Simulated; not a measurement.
**Hydrogen iodide (HI): a ladder of functionals and wavefunction methods**

Aim: compute hydrogen iodide (HI) with functionals from several rungs and with coupled cluster. The yardstick is the atomisation energy at the CCSD(T) limit.

Program: an electronic-structure code, Gaussian basis. Level of theory: functionals in def2-TZVPP, the program's frozen cores in correlated methods. These are calculated values, not measurements.

Plan: LDA (SPW92), PBE-D4, revPBE-D4, BLYP-D4, r2SCAN-D4, B97M-V, PBE0-D4, B3LYP-D4, r2SCANh-D4, r2SCAN0-D4, HSE06-D4, BHLYP-D4, CAM-B3LYP-D4, LC-ωPBE, ωB97X-V, ωB97M-V, B2PLYP, PBE-QIDH; CCSD(T)/def2-SVP; CCSD(T)/def2-TZVPP; CCSD(T)/def2-QZVPP; extrapolation to the limit; RPA on PBE.

### 1 Structure used throughout

The geometry comes from an earlier relaxation with PBE0-D4 in a triple-zeta def2 set; it is a stationary point. I takes the def2 core potential; no spin-orbit term is included.

SMILES `I`, 2 atoms, charge 0, spin multiplicity 1.

Atoms are counted from 1 here; the program's logs count them from 0.

Bond lengths: I1–H2 1.610 Å.

### 2 LDA

This LDA is Slater exchange with PW92 correlation.

in.yaml reads:

```yaml
crystal:
  periodic: [false, false, false]
  atoms:
    - {symbol: I, position_ang: [-0.683884, 0.245795, -0.346161]}
    - {symbol: H, position_ang: [0.683884, -0.245795, 0.346161]}
basis:
  gaussian: {orbitals: def2-TZVPP}
hamiltonian: {xc: lda}
output: {orbitals: {seedname: orbitals}}
```

The run is started by

```console
> dft run in.yaml --threads 2 --pin off --events-out ev --progress --plain --max-ram 32768MiB --backend cpu
```

The runs that follow: PBE-D4 (GGA); revPBE-D4 (GGA); BLYP-D4 (GGA); r2SCAN-D4 (meta-GGA); B97M-V (meta-GGA); B3LYP-D4 (hybrid); r2SCANh-D4 (hybrid); r2SCAN0-D4 (hybrid); HSE06-D4 (hybrid); BHLYP-D4 (hybrid); CAM-B3LYP-D4 (range-separated); LC-ωPBE (range-separated); ωB97X-V (range-separated); ωB97M-V (range-separated); B2PLYP (double hybrid); PBE-QIDH (double hybrid); CCSD(T) in def2-SVP; CCSD(T) in def2-TZVPP; CCSD(T) in def2-QZVPP; RPA on PBE orbitals.

Before running them: what should the planned runs give, taken together? Wanted: atomisation energy, CCSD(T)/CBS; farthest beyond LDA; mean size of error, GGA; mean size of error, meta-GGA; mean size of error, hybrid; mean size of error, range-separated; mean size of error, double hybrid; gap, smallest and largest; T1 diagnostic.

The runs gave:

```
                               quantity                                  value
        atomisation energy, CCSD(T)/CBS                               3.550 eV
    functionals within 0.036 eV (1.0 %)       none; nearest PBE-D4 (-0.103 eV)
                    farthest beyond LDA                    LC-ωPBE (-0.276 eV)
                mean size of error, GGA                               0.139 eV
           mean size of error, meta-GGA                               0.125 eV
             mean size of error, hybrid                               0.174 eV
    mean size of error, range-separated                               0.184 eV
      mean size of error, double hybrid                               0.162 eV
              gap, smallest and largest  4.96 eV (BLYP-D4), 12.10 eV (LC-ωPBE)
                          T1 diagnostic                                 0.0070
triples share of the correlation energy                                  1.9 %
```

**Reading.** LDA overbinds by 0.429 eV (12 %). PBE-D4 is off by -0.103 eV. Double hybrids carry the basis error of their MP2 part in triple zeta, and no dispersion term here, so their miss is partly the set-up's. By mean error the best rung here is meta-GGA (0.125 eV) and the worst beyond LDA is range-separated (0.184 eV). The gap between the best rungs is small, so their order is not settled. Misses under about 0.036 eV are within the doubt on the reference itself, which lacks core-valence correlation, spin-orbit coupling and higher excitations, and its outer-core shells are covered unevenly. All levels share the lack of spin-orbit coupling, which lowers the free heavy atoms and so the true binding. Hartree-Fock recovers 65 % of the binding; the rest is correlation. CCSD(T) in def2-SVP is off by -0.356 eV, so the small basis spoils what the method gains. The gap grows from 5.0 to 12.1 eV across the functionals, mostly with the share of exact exchange. Against the measured enthalpy of formation, CCSD(T)/CBS is off by -0.352 eV and PBE-D4 by -0.248 eV. Left out at every level are anharmonicity, which would lower the calculated values a little, and the spin-orbit lowering of the I atoms, which would raise them by several kJ/mol an atom or more for Cl, Br and I; core-valence correlation, missing in the reference, would lower it. Correlated methods include outer-core shells of I, which these sets cover unevenly.

**Sources of the measured values.**

Hydrogen iodide is a heteronuclear diatomic molecule, described here as a gas by values taken from reference works.

The equilibrium H–I distance from microwave spectroscopy is $1.6090$ Å [9]. Other compilations give $1.608$ Å for the vapour [8] and $1.61$ Å, the latter resting mainly on molecular spectroscopy [7].

Infrared spectroscopy of the vapour places the H–I stretch at $2230\ \mathrm{cm^{-1}}$ [8]. The harmonic stretching constant, from a compilation of 1950, is $2309.53\ \mathrm{cm^{-1}}$ [15]. These are different quantities: anharmonicity puts the observed transition about $80\ \mathrm{cm^{-1}}$ below the harmonic constant, and it is the latter that corresponds to a frequency obtained from the curvature of the potential at its minimum.

For dissociation into gaseous hydrogen and iodine atoms at $298$ K, compiled thermochemical data give $71.3\ \mathrm{kcal\,mol^{-1}}$ [1]. A bond enthalpy at the same temperature, compiled from spectroscopic or mass-spectrometric work, is $71.4 \pm 0.2\ \mathrm{kcal\,mol^{-1}}$ [2], and a further tabulated bond energy is $70.5\ \mathrm{kcal\,mol^{-1}}$ [3]. Relative to a static well depth computed without spin–orbit coupling, the dissociation enthalpy at $298$ K is lowered by roughly $7\ \mathrm{kcal\,mol^{-1}}$ through the spin–orbit stabilisation of the free iodine atom and by roughly $3\ \mathrm{kcal\,mol^{-1}}$ through zero-point motion, while thermal terms raise it by roughly $1\ \mathrm{kcal\,mol^{-1}}$.

The enthalpy of formation of the gas from the elements, with solid iodine as the reference state, is positive. Values at $298$ K are $25.94\ \mathrm{kJ\,mol^{-1}}$ [4] and $25.9\ \mathrm{kJ\,mol^{-1}}$ [5]; another compilation gives a standard value of $26.50 \pm 0.1\ \mathrm{kJ\,mol^{-1}}$ [6]. The difference of about $0.6\ \mathrm{kJ\,mol^{-1}}$ exceeds the uncertainty quoted with the last figure, which is the one to prefer; the two lower values are outdated.

The electric dipole moment is small, with listed magnitudes of $0.45$ D [10] and $0.44$ D [12]. A value in SI units, $1.47 \times 10^{-30}\ \mathrm{C\,m}$ [11], also corresponds to $0.44$ D.

The mean polarisability, expressed as a volume, is $5.45$ Å$^3$ in one compilation [11] and $5.40$ Å$^3$ in an older one [13]. Molar refraction gives $5.12$ Å$^3$ [14], an older value that is somewhat low.

In the deuterated molecule DI, the nuclear quadrupole coupling of $^{127}\mathrm{I}$ has an absolute value of $1823$ MHz [16].

Sources

[1] a printed reference work, on bond dissociation energies of gaseous molecules
[2] a printed reference work, on ionic radii and diatomic bond strengths tables
[3] a printed reference work, on bond properties of heteronuclear diatomic molecules
[4] a printed reference work, on standard thermodynamic data of elements and compounds
[5] a printed reference work, on standard enthalpies of formation of common compounds
[6] a printed reference work, on standard thermodynamic data of inorganic substances
[7] a printed reference work, on bond energies and bond lengths of simple molecules
[8] a printed reference work, on XH stretching frequencies of simple hydrides
[9] a printed reference work, on bond lengths and angles of gas-phase inorganic molecules
[10] a printed reference work, on molecular shape, bond polarity and dipole moments
[11] a printed reference work, on molecular dipole moments, polarizabilities and electron affinities
[12] a printed reference work, on bond lengths and dipole moments of small molecules
[13] a printed reference work, on heats of formation and intermolecular forces of molecules
[14] a printed reference work, on dipole moments and polarizabilities of small molecules
[15] a printed reference work, on vibrational spectra and constants of diatomic molecules
[16] a printed reference work, on nuclear quadrupole coupling in diatomic halides

Active Thermochemical Tables 1.112 reports, for the gas of HI at 298.15 K: enthalpy of formation 26.47 ± 0.036 kJ/mol.

Cost: 22 of the runs behind this (inputs of 2 atoms) needed 0.3 to 3.6 s of wall time each (median 0.65 s), on 2 threads (processor not recorded). For example: BLYP-D4/def2-TZVPP single point, 0.3 s; CCSD(T)/def2-SVP single point, 0.35 s; CAM-B3LYP-D4/def2-TZVPP single point, 0.45 s; LC-wPBE/def2-TZVPP single point, 0.66 s; wB97X-V/def2-TZVPP single point, 0.9 s; PBE0-D4/def2-TZVP vibrational analysis, 3.6 s. This isn't a like-for-like benchmark. The program was a development build.
